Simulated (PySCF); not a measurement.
# CH3F: fields and orbitals

Aim: take CH3F and see where an electron leaves and enters, analyse its density (charges, bond critical points, surface potential) and measure its response to a uniform field.

Program: PySCF 2.14.0. Level of theory: levels as typed in each script, gas phase, geometry from GFN2-xTB. These are calculated values, not measurements.

### 1 Starting geometry

SMILES `CF`, 5 atoms, charge 0, spin multiplicity 1.

Bond lengths: C1–F2 1.364 Å, C1–H3 1.091 Å, C1–H4 1.091 Å, C1–H5 1.091 Å. Angles: F2–C1–H3 108.1°, F2–C1–H4 108.1°, F2–C1–H5 108.1°, H3–C1–H4 110.8°, H3–C1–H5 110.8°, H4–C1–H5 110.8°.

Coordinates:

```mol
CH3F
  3D, bonds by distance, orders not assigned

  5  4  0  0  0  0  0  0  0  0999 V2000
   -0.6257    0.0000    0.0000 C   0  0
    0.7385    0.0000    0.0000 F   0  0
   -0.9640   -0.8342   -0.6158 H   0  0
   -0.9640   -0.1161    1.0303 H   0  0
   -0.9640    0.9504   -0.4146 H   0  0
  1  2  8  0
  1  3  8  0
  1  4  8  0
  1  5  8  0
M  END
```

### 2 Removing and adding an electron (PBE0/def2-svp)

The input, input.py:

```python
import numpy as np
from pyscf import gto, scf, dft
from pyscf.scf import atom_ks, atom_hf
from scipy.linalg import block_diag

def solve(mol, dm0=None, hcore=None):
    mf = (dft.UKS if mol.spin else dft.RKS)(mol, xc='pbe0')
    mf.grids.level = 3
    mf = mf.density_fit(auxbasis='def2-universal-jkfit')
    mf.conv_tol, mf.max_cycle = 1e-8, 80
    if hcore is not None:
        mf.get_hcore = lambda *args: hcore
    mf.kernel(dm0)
    if not mf.converged:
        mf = mf.newton().run(mf.mo_coeff, mf.mo_occ, max_cycle=30)
    assert mf.converged, 'SCF not converged'
    return mf

mol = gto.M(atom='''
C     -0.62571     0.00000     0.00000
F      0.73846     0.00000     0.00000
H     -0.96396    -0.83422    -0.61575
H     -0.96397    -0.11614     1.03033
H     -0.96396     0.95037    -0.41459
''', basis='def2-svp', charge=0, spin=0, verbose=4)
mf = solve(mol)
out = dict(e0=mf.e_tot, dm0=mf.make_rdm1(), c=mf.mo_coeff, occ=mf.mo_occ, eps=mf.mo_energy)
for name, dq, spin in [('cation', 1, 1), ('anion', -1, 1)]:
    ion = mol.copy().set(charge=mol.charge + dq, spin=spin).build()
    mi = solve(ion)
    if spin and dq > 0 and mol.nao < 130:
        c, _, stable, _ = mi.stability(return_status=True)
        if not stable:
            mi = solve(ion, mi.make_rdm1(c, mi.mo_occ))
    print(name, 'vertical energy change / eV', (mi.e_tot - mf.e_tot) * 27.211386)
    out.update({'e_' + name: mi.e_tot, 'dm_' + name: mi.make_rdm1(), 's2_' + name: mi.spin_square()[0], 'eps_' + name: mi.mo_energy, 'occ_' + name: mi.mo_occ})
# spherically averaged free atoms, for the promolecule
atm = atom_ks.get_atm_nrks(mol, xc='pbe0')
pro = block_diag(*[(atm[a[0]][2] * atm[a[0]][3]) @ atm[a[0]][2].T for a in mol._atom])
np.savez('result.npz', pro=pro, **out)
```

On the command line:

```sh
$ OMP_NUM_THREADS=1 python input.py
```

### 3 Density, bond paths and surface potential (LDA (SVWN)/aug-cc-pvdz)

The input, input.py:

```python
import numpy as np
from pyscf import gto, scf, dft
from pyscf.scf import atom_ks, atom_hf
from scipy.linalg import block_diag

def solve(mol, dm0=None, hcore=None):
    mf = (dft.UKS if mol.spin else dft.RKS)(mol, xc='svwn')
    mf.grids.level = 3
    mf = mf.density_fit(auxbasis='def2-universal-jkfit')
    mf.conv_tol, mf.max_cycle = 1e-8, 80
    if hcore is not None:
        mf.get_hcore = lambda *args: hcore
    mf.kernel(dm0)
    if not mf.converged:
        mf = mf.newton().run(mf.mo_coeff, mf.mo_occ, max_cycle=30)
    assert mf.converged, 'SCF not converged'
    return mf

mol = gto.M(atom='''
C     -0.62571     0.00000     0.00000
F      0.73846     0.00000     0.00000
H     -0.96396    -0.83422    -0.61575
H     -0.96397    -0.11614     1.03033
H     -0.96396     0.95037    -0.41459
''', basis='aug-cc-pvdz', charge=0, spin=0, verbose=4)
mf = solve(mol)
mf.analyze()
# spherically averaged free atoms, for the promolecule
atm = atom_ks.get_atm_nrks(mol, xc='svwn')
pro = block_diag(*[(atm[a[0]][2] * atm[a[0]][3]) @ atm[a[0]][2].T for a in mol._atom])
np.savez('result.npz', e=mf.e_tot, c=mf.mo_coeff, occ=mf.mo_occ, eps=mf.mo_energy, pro=pro, dip=mf.dip_moment(verbose=0), s2=mf.spin_square()[0])
```

### 5 Response to an electric field (LDA (SVWN)/def2-svpd)

Changes to input.py since step 3:

```diff
@@ -24,5 +24,11 @@
 H     -0.96396     0.95037    -0.41459
-''', basis='aug-cc-pvdz', charge=0, spin=0, verbose=4)
+''', basis='def2-svpd', charge=0, spin=0, verbose=4)
+field = np.array([-0.0, -0.01, -0.0])  # atomic units
+mol.set_common_orig(mol.atom_charges() @ mol.atom_coords() / mol.atom_charges().sum())
 mf = solve(mol)
-mf.analyze()
+out = dict(dm0=mf.make_rdm1(), d0=mf.dip_moment(unit='AU'), e0=mf.e_tot)
+for name, sign in (('p', 1), ('m', -1)):
+    h = mf.get_hcore() + sign * np.einsum('x,xij->ij', field, mol.intor('int1e_r'))
+    mi = solve(mol, mf.make_rdm1(), h)
+    out.update({'dm' + name: mi.make_rdm1(), 'd' + name: mi.dip_moment(unit='AU'), 'e' + name: mi.e_tot})
 # spherically averaged free atoms, for the promolecule
@@ -30,2 +36,2 @@
 pro = block_diag(*[(atm[a[0]][2] * atm[a[0]][3]) @ atm[a[0]][2].T for a in mol._atom])
-np.savez('result.npz', e=mf.e_tot, c=mf.mo_coeff, occ=mf.mo_occ, eps=mf.mo_energy, pro=pro, dip=mf.dip_moment(verbose=0), s2=mf.spin_square()[0])
+np.savez('result.npz', pro=pro, **out)
```

(Steps that only read results are left out.)

What does the calculation give? Wanted: dipole moment; HOMO, LUMO; polarisability along the field.

**Answer**, as computed:

| quantity | value |
| --- | --- |
| dipole moment (LDA (SVWN)/aug-cc-pvdz) | 1.67 D |
| HOMO, LUMO (LDA (SVWN)/aug-cc-pvdz) | -8.08, -0.35 eV |
| polarisability along the field (LDA (SVWN)/def2-svpd) | 17.1 bohr³ |

In words: At LDA (SVWN)/aug-cc-pvdz: The highest Hirshfeld charge is on H3, H4 and H5 (+0.05 e), the lowest on F2 (−0.12 e). Against the measured dipole moment of CH3F, 1.847 D (NIST CCCBDB Release 22 (SRD 101), experimental dipoles), the calculated 1.67 D is off by -0.18 D. The geometry is from GFN2-xTB, and vibration is left out. The geometry was not optimised at these levels.

**Sources of the measured values.**

The species is fluoromethane, a symmetric top of C₃ᵥ symmetry, and most of the values are compiled ones from reference works. The compiled geometry has a C–F bond of 1.383 Å, a C–H bond of 1.100 Å and an H–C–H angle of 110.6° [6]; a rounded C–F length of 139 pm is also tabulated [10]. Hard X-ray diffraction on the fluid near and above its critical point gave a C–F distance of 1.416 ± 0.008 Å, independent of density [9]. This distance, called an equilibrium one in the source, comes from a Debye-equation fit with a separate displacement parameter [9]. It exceeds the compiled 1.383 Å by 0.033 Å, about four times its stated uncertainty, and is unusually long for this molecule, so it is a poor reference for the free-molecule geometry. The rotational constant B, perpendicular to the symmetry axis, is 25536.12 MHz [8]. An older microwave value of 0.851204 cm⁻¹ [7] is about 0.07% lower on conversion; the former is preferred because it matches the well-established ground-state constant.

The C–F stretch ν₃ of the isolated monomer lies at 1048.6 cm⁻¹ in the infrared [13]. An older compiled value puts the CH₃ deformation ν₂ at 1468 cm⁻¹ [14], but this figure is closer to the degenerate deformation ν₅, which lies slightly above ν₂, so the assignment is doubtful. The electric dipole moment is given as 6.19 × 10⁻³⁰ C m [1], 1.85 D [2] and 1.858 D [3], which agree to within 0.01 D. The mean static polarisability, from the dielectric constant, is 3.30 × 10⁻⁴⁰ C² m² J⁻¹ [1].

Photoelectron spectroscopy gives an adiabatic ionisation energy of 12.54 eV and a vertical one of 13.05 eV for the 2e orbital [4]; another compilation has 12.47 eV for the first ionisation energy [5]. The vertical value is the one to set beside a calculation at the fixed geometry of the neutral molecule. Core-level binding energies from X-ray photoelectron spectroscopy are 293.6 ± 0.2 eV for C 1s and 692.4 ± 0.2 eV for F 1s [11]. The proton affinity is 598.9 kJ/mol [12], and the C–F bond strength, for dissociation into CH₃ and F, is 460 kJ/mol [10]. Relative to a static calculation, anharmonicity lowers the C–F stretch by roughly 20–30 cm⁻¹, zero-point energy lowers the bond strength by roughly 25 kJ/mol, and the dielectric polarisability includes a positive vibrational part beyond the electronic one.

The compiled ¹H NMR shifts of the methyl protons are 4.26 ppm [18], 4.3 ppm [17] and 4.5 ppm [16], and the geminal ²J(H–H) coupling is −9.6 Hz [15]; these are suited only to coarse comparison.

Sources

[1] a printed reference work, on molecular polarisabilities and hyperpolarisabilities of small molecules
[2] a printed reference work, on gas-phase electric dipole moments of small molecules
[3] a printed reference work, on permittivity and dipole moments of gases
[4] a printed reference work, on ionization energies of small gas-phase molecules
[5] a printed reference work, on gas-phase proton affinities and ionisation energies
[6] a printed reference work, on calculated and experimental geometries of small molecules
[7] a printed reference work, on microwave rotational spectroscopy of symmetric top molecules
[8] a printed reference work, on rotational energy levels of symmetric rotor molecules
[9] "The structure of fluid trifluoromethane and methylfluoride" (2000, arXiv:cond-mat/0006157)
[10] a printed reference work, on naming, properties and preparation of alkyl halides
[11] a printed reference work, on core-level binding energies of small gas molecules
[12] a printed reference work, on gas-phase proton affinities of small molecules
[13] a printed reference work, on infrared predissociation spectroscopy of size-selected molecular clusters
[14] a printed reference work, on photoelectron spectra of fluoromethanes and halogenated ethane
[15] a printed reference work, on geminal proton coupling constants in NMR spectroscopy
[16] a printed reference work, on proton NMR chemical shifts of organic groups
[17] a printed reference work, on proton NMR shifts, units and azeotrope tables
[18] a printed reference work, on proton NMR chemical shifts and substituent effects

NIST CCCBDB Release 22 (SRD 101), experimental dipoles reports, for the gas of CH3F: dipole moment 1.847 D.

Run times: 3 timed runs behind this (inputs of 5 atoms) needed 3.1 to 16 s of wall time each, on one thread of Arm Neoverse V1. The hosts were shared with other jobs.
